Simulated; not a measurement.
# Y (001): surface energy and levels

Aim: for Y, relax the bulk, then cut the (001) surface, relax it and get its surface energy and levels.

Computed with an electronic-structure code (DFT r2SCAN, scalar-relativistic, plane waves, PAW, unless a step's input says otherwise).

**Measured values to compare with.**

The stable form of yttrium under ordinary conditions is the hcp α phase. Its hexagonal cell is given in a reference work as a = 3.65 Å and c = 5.73 Å [3]. A measurement on yttrium foil by EXAFS at the Y K-edge gives a first-shell Y–Y distance of 3.61 ± 0.01 Å, fitted as one shell of 12 neighbours [7]. In the hcp cell these are six neighbours at the distance a and six slightly closer ones, so the fitted distance is an average over the two sets and agrees with the cell.

The energy needed to separate the crystal into atoms comes from reference works. One gives 100.49 kcal/mol at 0 K and 100.7 kcal/mol at 298.15 K [2]; the difference of about 0.2 kcal/mol reflects the larger heat content of the gas. The formation enthalpy of the atomic gas is also given as 421.3 kJ/mol [1], which matches the room-temperature value. Cohesive energies are listed as 4.37 eV/atom at 0 K, relative to neutral ground-state atoms [5], and as 100.8 kcal/mol [6]; these are the same value in different units. A static calculation leaves out the zero-point motion of the crystal, and its cohesive energy should therefore be compared with the 0 K value raised by roughly 0.02 eV/atom.

The standard entropy at 298 K is 44.4 J/(mol K) [4]. The transition from the α phase to the bcc β phase, which takes place on heating shortly below the melting point, has a compiled enthalpy of 4.99 kJ/mol [4], also given as 5.0 kJ/mol [11].

The compiled densities are 4.47 g/cm³ [10], 4.457 g/cm³ [8] and 4.478 g/cm³ [9]. The first is the usual value and agrees with the cell above; the other two are slightly off, one low and one high.

Sources

[1] a printed reference work, on standard thermodynamic data of minerals and elements
[2] a printed reference work, on thermochemical properties of yttrium and zinc compounds
[3] a printed reference work, on periodic table of element crystal structure data
[4] a printed reference work, on thermodynamic properties of rare-earth metals
[5] a printed reference work, on covalent crystals and cohesive energies of elements
[6] a printed reference work, on crystal bonding, cohesive energies and elasticity of elements
[7] "Local Environment of Sc and Y Dopant Ions in Aluminum Nitride Thin Films" (2024, doi:10.1021/acsaelm.3c01390)
[8] a printed reference work, on nodularising agents and rare earths for cast iron
[9] a printed reference work, on physical and magnetic constants of rare-earth metals
[10] a printed reference work, on physical constants of elements and simple compounds
[11] a printed reference work, on enthalpies of polymorphic transitions in elements and compounds

The values used for the comparison:

From a printed reference work, data compilation, for a bulk crystal of Y: lattice constant a 3.65 Å; lattice constant c 5.73 Å.

How close the calculation comes is told below.

**1. The starting structure**

The structure is hexagonal, space group P6_3/mmc (No. 194). Conventional cell: a = 3.647 Å, b = 3.647 Å, c = 5.731 Å, α = 90.00°, β = 90.00°, γ = 120.00°. Around Y (site symmetry -6m2) lie 12 Y at 3.56 to 3.65 Å.

Coordinates:

```
Y
1.0
     3.64740    0.00000    0.00000
    -1.82370    3.15874    0.00000
     0.00000    0.00000    5.73060
Y
2
Cartesian
  0.0000 2.1058 1.4326
  1.8237 1.0529 4.2980
```

Source of the structure: the Crystallography Open Database.

**2. A first look at the start**

The input, input.yaml:

```yaml
crystal:
  lattice:
    - [3.6474, 0.0, 0.0]
    - [-1.8237, 3.1587410578, 0.0]
    - [0.0, 0.0, 5.7306]
  atoms:
    - { symbol: "Y", position: [0.3333333333, 0.6666666667, 0.25] }
    - { symbol: "Y", position: [0.6666666667, 0.3333333333, 0.75] }
basis:
  ecutwfc: 500
kpoints:
  mp_grid: { grid: [6, 6, 4] }
hamiltonian:
  xc: r2scan
scf:
  occupations: { method: gaussian, width: 0.1 }
output:
  forces: true
  stress: true
  eigenvalues: true
```

Run with:

```
$ dft run input.yaml --threads 1 --pin off --max-ram 2560MiB --backend cpu --events-out ev --progress --plain --runs-dir out
```

Standard output, shortened:

```text
Warning: RAYON_NUM_THREADS=1 ignored (pool sized by the plan → 1); use --threads N
[...]
Pseudopotentials: kind: paw
Pseudopotential: Y, paw, valence charge 11, recommended cutoff 500 eV (meta_gga), Y.paw
Functional definition: r2SCAN
[...]
Crystal: 2 atoms, lattice volume = 66.023 Å³
Basis set: ecut = 500 eV, 1701 PW (Γ), exchange–correlation on 108×108×180 points (64 copies of the dense FFT grid, shifted against one another)
Bands: 15, of which v1, the nominal top of the filled ones, is band 11 counted from 1 (10 counted from 0)
Symmetry: 24 space group operations
Space group: P63/mmc (ITA 194), of the structure as read, at distance tolerance 4.0e-5 Å
k-points: 21 of 144
[...]
SCF converged after 6 iterations
Free energy (F): -7719.436885 eV
[...]
E sigma→0 (E₀):  -7719.429671 eV
Entropy (-TS):   -0.014427 eV (-7.214 meV/atom)
Fermi energy:    9.361466 eV
[...]
--- Forces (eV/Å), atoms counted from 1 ---
  atom   1  Y      0.00000000    -0.00000000    -0.00000000
  atom   2  Y     -0.00000000     0.00000000     0.00000000
[...]
--- Stress (GPa, compression-positive) ---
        1.202063      -0.000000       0.000000
       -0.000000       1.202063      -0.000000
        0.000000      -0.000000      -0.409716
  P = ⅓ Tr σ = 0.6648 GPa (6.648 kbar)
--- Band table (eV; the first three rows and the last of 21) ---
  k-point 0: bands = ["-34.8929", "-34.8156", "-14.5243", "-14.0312", "-14.0312", "-13.9422", "-13.9422", "-13.9101", "4.3915", "7.4209", "10.0611", "11.2838", "11.2838", "11.6145", "11.9412"]
[...]
```

Run time: 6 s. Hardware: 1 thread of Arm Neoverse N1, shared host; peak memory 0.43 GiB.

From the probe: pressure 0.7 GPa, largest force 0.00 eV/Å, gap on this mesh none (metal). By this gap the next run takes a mesh of 15×15×8.

**3. The relaxation**

Edit input.yaml of step 2 so:

```diff
@@ -11,3 +11,3 @@
 kpoints:
-  mp_grid: { grid: [6, 6, 4] }
+  mp_grid: { grid: [15, 15, 8] }
 hamiltonian:
@@ -20 +20,6 @@
   eigenvalues: true
+relax:
+  adjacent_minimum: "off"
+  f_tol: 0.005
+  max_steps: 80
+  cell: { stress_tol: 0.05 }
```

Run with:

```
$ dft run input.yaml --threads 1 --pin off --max-ram 2560MiB --backend cpu --events-out ev --progress --plain --runs-dir out
```

Standard output, shortened:

```text
Warning: RAYON_NUM_THREADS=1 ignored (pool sized by the plan → 1); use --threads N
[...]
[... 3 set-up lines as earlier in the session ...]
[...]
Crystal: 2 atoms, lattice volume = 66.023 Å³
Basis set: ecut = 500 eV, 1701 PW (Γ), exchange–correlation on 108×108×180 points (64 copies of the dense FFT grid, shifted against one another)
[...]
  cell:  # Å, volume = 66.9110 Å³
    - [3.6826478206327042, 3.012590693183967e-33, -4.634754912590719e-34]
    - [-1.8413239103163521, 3.1892665658593207, 2.222182492939441e-19]
    - [-7.281879284404874e-34, 4.031491901707791e-19, 5.697007978052418]
  atoms:
    - { symbol: Y, position: [0.33333333333333326, 0.6666666666666665, 0.24999999999999994] }
    - { symbol: Y, position: [0.6666666666666665, 0.33333333333333326, 0.7499999999999998] }
```

It took 2 min on 1 thread of Arm Neoverse N1, shared host; peak memory 0.57 GiB.

Step by step:

```
step  energy from step 1 (eV/cell)  largest force component (eV/Å)  pressure (GPa)  volume (Å³)
   1                        0.0000                          0.0000            0.58        66.02
   2                       -0.0036                          0.0000           -0.06        67.00
   3                       -0.0037                          0.0000           -0.01        66.91
   4                       -0.0038                          0.0000           -0.01        66.91
```

Step 1 is the start. Step 4 repeats the geometry before it on a plane-wave basis chosen anew for that cell, so its energy need not be comparable with the rows above.

|  | before | after | change |
| --- | --- | --- | --- |
| a (Å) | 3.647 | 3.683 | +1.0 % |
| b (Å) | 3.647 | 3.683 | +1.0 % |
| c (Å) | 5.731 | 5.697 | -0.6 % |
| volume (Å³/atom) | 33.01 | 33.46 | +1.3 % |
| shortest distance (Å) | 3.556 | 3.555 | 0.0 % |
| space group (0.01 Å) | P6_3/mmc | P6_3/mmc | same |

Forces and stress were held to the start's 24 operations: a distortion of lower symmetry was not tested.

**4. Bulk reference on the slab's mesh**

The input, input.yaml:

```yaml
crystal:
  lattice:
    - [3.6826478206, 0.0, 0.0]
    - [-1.8413239103, 3.1892665659, 0.0]
    - [0.0, 0.0, 5.6970079781]
  atoms:
    - { symbol: "Y", position: [0.3333333333, 0.6666666667, 0.25] }
    - { symbol: "Y", position: [0.6666666667, 0.3333333333, 0.75] }
basis:
  ecutwfc: 500
kpoints:
  mp_grid: { grid: [12, 12, 6] }
hamiltonian:
  xc: r2scan
scf:
  occupations: { method: gaussian, width: 0.1 }
output:
  forces: true
  stress: true
  eigenvalues: true
```

Run with:

```
$ dft run input.yaml --threads 1 --pin off --max-ram 2560MiB --backend cpu --events-out ev --progress --plain --runs-dir out
```

Standard output, shortened:

```text
[...]
SCF converged after 6 iterations
Free energy (F): -7719.425176 eV
[...]
E sigma→0 (E₀):  -7719.417302 eV
Entropy (-TS):   -0.015748 eV (-7.874 meV/atom)
Fermi energy:    9.156176 eV
[...]
--- Forces (eV/Å), atoms counted from 1 ---
  atom   1  Y      0.00000000    -0.00000000     0.00000000
  atom   2  Y      0.00000000     0.00000000     0.00000000
[...]
--- Stress (GPa, compression-positive) ---
       -0.015135       0.000000       0.000000
        0.000000      -0.015135       0.000000
        0.000000       0.000000      -0.087403
  P = ⅓ Tr σ = -0.0392 GPa (-0.392 kbar)
--- Band table (eV; the first three rows and the last of 76) ---
  k-point 0: bands = ["-35.0766", "-34.9992", "-14.7072", "-14.2266", "-14.2266", "-14.1341", "-14.1341", "-14.1019", "4.2636", "7.3103", "9.9781", "11.0967", "11.0967", "11.5493", "11.7753"]
[...]
```

It took 16 s on 1 thread of Arm Neoverse N1, shared host; peak memory 0.49 GiB.

Bulk reference and slab share their plane, in-plane mesh and smearing. Its energy with the smearing taken to zero: -3859.7087 eV/atom.

**5. Cutting the (001) slab**

Miller indices refer to the conventional cell of the relaxed bulk, P6_3/mmc (No. 194): a = 3.683 Å, b = 3.683 Å, c = 5.697 Å, α = 90.00°, β = 90.00°, γ = 120.00°.

Cut from the relaxed bulk: a (001) slab, 11.4 Å thick as cut, with 15 Å of vacuum; its outer planes are Y (top) and Y (bottom).

The slab as cut. Layers, bottom to top:

```
plane  atoms per cell  height over the lowest (Å)
    1               Y                        0.00
    2               Y                        2.85
    3               Y                        5.70
    4               Y                        8.55
    5               Y                       11.39
```

**6. Single point on the unrelaxed (001) slab**

The cell repeats along c, and a dipole correction in the vacuum removes the field between the copies.

The input, input.yaml:

```yaml
crystal:
  lattice:
    - [3.6826478206, 0.0, 0.0]
    - [-1.8413239103, 3.1892665659, 0.0]
    - [0.0, 0.0, 26.3940159561]
  atoms:
    - { symbol: "Y", position: [0.3333333333, 0.6666666667, 0.2841553181] }
    - { symbol: "Y", position: [0.6666666667, 0.3333333333, 0.3920776591] }
    - { symbol: "Y", position: [0.3333333333, 0.6666666667, 0.5] }
    - { symbol: "Y", position: [0.6666666667, 0.3333333333, 0.6079223409] }
    - { symbol: "Y", position: [0.3333333333, 0.6666666667, 0.7158446819] }
basis:
  ecutwfc: 500
kpoints:
  mp_grid: { grid: [12, 12, 1] }
hamiltonian:
  xc: r2scan
scf:
  occupations: { method: gaussian, width: 0.1 }
output:
  forces: true
  stress: true
  eigenvalues: true
efield:
  axis: 3
  dipole_correction: true
```

Run with:

```
$ dft run input.yaml --threads 1 --pin off --max-ram 2560MiB --backend cpu --events-out ev --progress --plain --runs-dir out
```

Standard output:

```text
Warning: RAYON_NUM_THREADS=1 ignored (pool sized by the plan → 1); use --threads N
Engine: dft, aarch64-unknown-linux-gnu
[... 3 set-up lines as earlier in the session ...]
  parameter k0 = 0.174
  parameter k1 = 0.065
  parameter a1 = 4.9479
  exchange = r2scan_x(k0 = k0, k1 = k1, a1 = a1)
  correlation = r2scan_c
Crystal: 5 atoms, lattice volume = 309.996 Å³
Basis set: ecut = 500 eV, 7861 PW (Γ), exchange–correlation on 108×108×800 points (64 copies of the dense FFT grid, shifted against one another)
Bands: 33, of which v1, the nominal top of the filled ones, is band 28 counted from 1 (27 counted from 0)
Symmetry: 6 space group operations
k-points: 19 of 144 (time reversal used)
Non-local potential: Y, projectors of the file, l = 0: 3, l = 1: 2, l = 2: 2, l = 3: 1
PAW form: soft (Blöchl's): semilocal exchange-correlation on the pseudo side does not see the compensation charge
PAW frozen core: Y, regenerated for the run's functional (the file was generated under x = pbe(κ = 0.804, μ = 0.2195149727645171), c = pbe(β = 0.06672455060314922))
PAW one-centre angular grid: Y, 590 points (default); XC on 160 Gauss nodes
Initial density: superposition of atomic densities (neutral atoms: chi_scale 0, normalization atom), corrected by the library's trained network
Initial wavefunctions: pseudopotential atomic-orbital guess
Functional: x = r2scan, c = r2scan; τ floored in thin density (d = 2e-4 eV/Å³)
SCF iter   1: F=—  HF=-19296.824564 eV  |F-HF|=—  |Δ(HF+E_count)|=         —  Δρ=4.08e-3  dr2=6.05e-2  dr2_τ=1.04e-2  ethr=1.77e-3  p=0.000 e·Å  D=2.82e-14 V/Å  ΔV_dip=-0.00 eV  dr2_dipole=1.88e-7  V_vac-E_F(+/−)=2.92/2.92 eV  ⟨swp⟩=8.1  Hψ=2752  notcnv=0
efield: sawtooth ramp at fractional position 0.9500 (placed from the atoms, in the widest stretch of the axis that holds none; the zero of the levels goes with the place), width 0.1000; the density the first Hamiltonian is built on has a dipole p = 0.000 e·Å; the dipole correction subtracts the counter field D = 2.82e-14 V/Å, which shifts the + side's vacuum level by -0.00 eV against the − side's; the planar-averaged density in the ramp window peaks in size at 1.9e-4 e/Å³
preconditioner: auto → LDOS  [metal: Δε(μ)=0.020 eV  Ē_g=1.948 eV  σ=0.100 eV  W_gap=0.11  n_scr=46 (ndim 8)  ℏωp=8.2 eV  f_vac=0.389  D(μ)=15.31/eV (n_scr^D=138)  β→1.0]
SCF iter   2: F=—  HF=-19296.935888 eV  |F-HF|=—  |Δ(HF+E_count)|=   1.11e-1  Δρ=1.53e-3  dr2=1.27e-2  dr2_τ=1.56e-3  ethr=1.10e-4  p=0.000 e·Å  D=5.44e-6 V/Å  ΔV_dip=-0.00 eV  dr2_dipole=1.65e-8  V_vac-E_F(+/−)=3.11/3.11 eV  ⟨swp⟩=2.1  Hψ=1346  notcnv=0  defer=6
SCF iter   3: F=—  HF=-19296.938998 eV  |F-HF|=—  |Δ(HF+E_count)|=   3.11e-3  Δρ=5.92e-4  dr2=4.39e-3  dr2_τ=1.41e-4  ethr=2.31e-5  p=0.000 e·Å  D=3.35e-6 V/Å  ΔV_dip=-0.00 eV  dr2_dipole=1.08e-9  V_vac-E_F(+/−)=3.17/3.17 eV  ⟨swp⟩=2.0  Hψ=1032  notcnv=0  defer=6
SCF iter   4: F=—  HF=-19296.938972 eV  |F-HF|=—  |Δ(HF+E_count)|=   2.62e-5  Δρ=2.24e-4  dr2=4.79e-4  dr2_τ=1.14e-5  ethr=7.97e-6  p=0.000 e·Å  D=2.22e-6 V/Å  ΔV_dip=-0.00 eV  dr2_dipole=1.03e-8  V_vac-E_F(+/−)=3.22/3.22 eV  ⟨swp⟩=2.0  Hψ=1010  notcnv=0  defer=6
SCF iter   5: F=—  HF=-19296.939047 eV  |F-HF|=—  |Δ(HF+E_count)|=   7.48e-5  Δρ=7.87e-5  dr2=1.01e-4  dr2_τ=1.28e-6  ethr=8.71e-7  p=0.000 e·Å  D=1.50e-6 V/Å  ΔV_dip=-0.00 eV  dr2_dipole=3.31e-9  V_vac-E_F(+/−)=3.24/3.24 eV  ⟨swp⟩=2.0  Hψ=1054  notcnv=0  defer=6
SCF iter   6: F=—  HF=-19296.939086 eV  |F-HF|=—  |Δ(HF+E_count)|=   3.85e-5  Δρ=4.13e-5  dr2=2.45e-5  dr2_τ=5.41e-7  ethr=1.84e-7  p=0.000 e·Å  D=6.81e-7 V/Å  ΔV_dip=-0.00 eV  dr2_dipole=7.61e-11  V_vac-E_F(+/−)=3.25/3.25 eV  ⟨swp⟩=2.3  Hψ=885  notcnv=0  defer=6
SCF iter   7: F=—  HF=-19296.939031 eV  |F-HF|=—  |Δ(HF+E_count)|=   5.44e-5  Δρ=1.80e-5  dr2=2.61e-6  dr2_τ=1.68e-7  ethr=4.45e-8  p=0.000 e·Å  D=1.28e-7 V/Å  ΔV_dip=-0.00 eV  dr2_dipole=5.31e-11  V_vac-E_F(+/−)=3.26/3.26 eV  ⟨swp⟩=2.0  Hψ=760  notcnv=0  defer=6
SCF iter   8: F=—  HF=-19296.939032 eV  |F-HF|=—  |Δ(HF+E_count)|=   1.04e-6  Δρ=6.11e-6  dr2=5.97e-7  dr2_τ=1.36e-8  ethr=4.75e-9  p=-0.000 e·Å  D=-3.89e-8 V/Å  ΔV_dip=0.00 eV  dr2_dipole=3.73e-11  V_vac-E_F(+/−)=3.27/3.27 eV  ⟨swp⟩=2.3  Hψ=983  notcnv=0  defer=6
SCF iter   9: F=—  HF=-19296.939032 eV  |F-HF|=—  |Δ(HF+E_count)|=   1.81e-8  Δρ=2.28e-6  dr2=1.36e-7  dr2_τ=1.24e-9  ethr=1.08e-9  p=-0.000 e·Å  D=-1.10e-8 V/Å  ΔV_dip=0.00 eV  dr2_dipole=2.56e-12  V_vac-E_F(+/−)=3.27/3.27 eV  ⟨swp⟩=2.2  Hψ=803  notcnv=0  defer=6
SCF iter  10: F=-19296.939032 eV  HF=-19296.939032 eV  |F-HF|=6.81e-9  |Δ(HF+E_count)|=   1.33e-8  Δρ=1.33e-6  dr2=1.12e-8  dr2_τ=3.29e-10  ethr=1.82e-10  p=-0.000 e·Å  D=-2.44e-8 V/Å  ΔV_dip=0.00 eV  dr2_dipole=2.91e-12  V_vac-E_F(+/−)=3.27/3.27 eV  ⟨swp⟩=7.1  Hψ=2196  notcnv=0
WARN: efield: at this solve's end the planar-averaged density reaches 2.21e-5 e/Å³ inside the ramp window [0.9121, 0.0879] (bound 1e-5 e/Å³); the window's nearer edge stands 5.18 Å from this solve's nearest atom along the axis. Its work functions, free energy, forces, stress, dipole, levels and responses can be off, and this figure does not tell by how much. A short vacuum, a low `basis.ecutwfc` or `basis.ecutrho_ratio` and negative occupations (`scf.occupations.method`) can put density there. See the manual's quickstart, § The vacuum guard
SCF 1 converged in 10 iterations: F = -19296.939032 eV  dr2 = 1.12e-8
SCF converged after 10 iterations
Free energy (F): -19296.939032 eV
Harris-Foulkes:  -19296.939032 eV  (|F-HF|=6.81e-9)
Internal energy: -19296.863224 eV  (E = F + TS)
E sigma→0 (E₀):  -19296.901128 eV
Entropy (-TS):   -0.075808 eV (-15.162 meV/atom)
Fermi energy:    3.592909 eV
Dipole field:    D = 0.000002 V/Å  (p = 0.000003 e·Å, saw-weighted, corrected)
Work function:   Φ+ = 3.2688 eV   Φ− = 3.2688 eV
Levels:          The Fermi level and band energies are counted from a zero that moves with the ramp; work functions are not
Vacuum region:   at the solve's end the planar-averaged density reaches 2.21e-5 e/Å³ inside the ramp window [0.9121, 0.0879] (bound 1e-5 e/Å³)
--- Per-component energies (eV) ---
  E_band       = -976.130293
  E_kinetic    = 1515.253747
  E_local      = -25536.825239  (includes V_loc(G=0)·N_el)
  E_nonlocal   = 249.397150
  E_hartree    = 12042.497133
  E_xc         = -833.657304
  E_vxc        = -1101.699264  (∫ρ·V_xc dr)
  E_paw        = -14208.127371  (= ΣΔE_a)
  E_vpaw       = -247.893684  (= ΣTr[D̂ρ^β])
  E_aug_tail   = 0.000016  (compensation charges beyond the density's cutoff)
  E_vtau       = 60.639784  (kinetic-family band-sum trace: ∫τ·v_τ [+ j·A + Jᵃ·Aᵃ] dr)
  E_efield     = 0.000000  (sawtooth field / dipole correction)
  E_vefield    = 0.000000  (∫n·V_field dr)
  E_ewald      = 7475.368411
  E_core_change = -0.769767  (= ΣΔE_core)
  E_smearing   = -0.075808  (= −TS)
  E_closure    = -0.000000  (closes the sum)
  Σ components = -19296.939032   (vs F -19296.939032, Δ=0.00e0)
--- Forces (eV/Å), atoms counted from 1 ---
  atom   1  Y      0.00000000    -0.00000000     0.10804270
  atom   2  Y     -0.00000000     0.00000000    -0.15009796
  atom   3  Y      0.00000000    -0.00000000    -0.00000034
  atom   4  Y      0.00000000     0.00000000     0.15009797
  atom   5  Y     -0.00000000    -0.00000000    -0.10804191
  max |Σ_I F_I| component: 4.53e-7 eV/Å
--- Stress (GPa, compression-positive) ---
       -0.726540       0.000000      -0.000000
       -0.000000      -0.726540       0.000000
       -0.000000       0.000000      -0.194252
  P = ⅓ Tr σ = -0.5491 GPa (-5.491 kbar)
--- Band table (eV; the first three rows and the last of 19) ---
  k-point 0: bands = ["-41.1926", "-41.1926", "-40.6009", "-40.5151", "-40.5062", "-20.6112", "-20.6085", "-20.2963", "-20.2963", "-20.2963", "-20.2963", "-20.1247", "-19.8693", "-19.7500", "-19.7500", "-19.6954", "-19.6491", "-19.6491", "-19.6384", "-19.6384", "-1.1075", "-0.6412", "0.0509", "0.9244", "1.5681", "3.7253", "3.7438", "4.3520", "4.5441", "5.1617", "5.3038", "5.3038", "5.3224"]
  k-point 1: bands = ["-41.1903", "-41.1903", "-40.5982", "-40.5129", "-40.5045", "-20.6063", "-20.6041", "-20.3217", "-20.3213", "-20.3019", "-20.3019", "-20.1171", "-19.8766", "-19.7644", "-19.7567", "-19.7085", "-19.6614", "-19.6607", "-19.6545", "-19.6426", "-0.9602", "-0.4979", "0.1898", "1.0597", "1.7045", "3.7271", "3.7595", "4.2147", "4.4648", "5.0692", "5.1060", "5.1532", "5.2480"]
  k-point 2: bands = ["-41.1842", "-41.1842", "-40.5908", "-40.5069", "-40.4999", "-20.5933", "-20.5922", "-20.3888", "-20.3882", "-20.3171", "-20.3171", "-20.0979", "-19.9114", "-19.7914", "-19.7749", "-19.7556", "-19.7207", "-19.6804", "-19.6694", "-19.6544", "-0.5375", "-0.0903", "0.5794", "1.4321", "2.0735", "3.6633", "3.7503", "3.8947", "4.2970", "4.5876", "4.6438", "4.9522", "5.0601"]
  k-point 18: bands = ["-41.1550", "-41.1550", "-40.5547", "-40.4783", "-40.4783", "-20.5499", "-20.5494", "-20.5387", "-20.5387", "-20.5350", "-20.5345", "-20.0599", "-20.0213", "-20.0195", "-19.8866", "-19.8840", "-19.8471", "-19.8278", "-19.7594", "-19.7529", "2.8720", "2.9524", "3.0025", "3.0428", "3.0456", "3.1171", "3.1192", "3.4754", "3.6799", "3.8128", "4.0743", "4.1102", "4.1164"]
```

Run time: 74 s. Hardware: 1 thread of Arm Neoverse N1, shared host; peak memory 1 GiB.

Read from this run: work function 3.27 eV.

Plane-averaged electrostatic potential energy of an electron across the slab, counted from the Fermi level:

(z (Å), V (eV)): (1.58, 3.27), (2.11, 3.27), (2.64, 3.27), (2.90, 3.27), (3.43, 3.26), (3.96, 3.23), (4.49, 3.16), (5.01, 2.95), (5.28, 2.72), (5.81, 1.77), (6.33, -0.56), (6.86, -7.07), (7.39, -13.06), (7.65, -12.67), (8.18, -5.49), (8.71, 0.46), (9.24, 0.01), (9.77, -7.00), (10.03, -10.83), (10.56, -11.88), (11.09, -4.47), (11.61, 0.52), (12.14, -0.54), (12.41, -3.63), (12.93, -11.55), (13.46, -11.55), (13.99, -3.63), (14.25, -0.54), (14.78, 0.52), (15.31, -4.47), (15.84, -11.88), (16.36, -10.83), (16.63, -7.00), (17.16, 0.01), (17.68, 0.46), (18.21, -5.49), (18.74, -12.67), (19.00, -13.06), (19.53, -7.07), (20.06, -0.56), (20.59, 1.77), (21.12, 2.72), (21.38, 2.95), (21.91, 3.16), (22.43, 3.23), (22.96, 3.26), (23.49, 3.27), (23.75, 3.27), (24.28, 3.27), (24.81, 3.27)

[end of part 1 of 2]
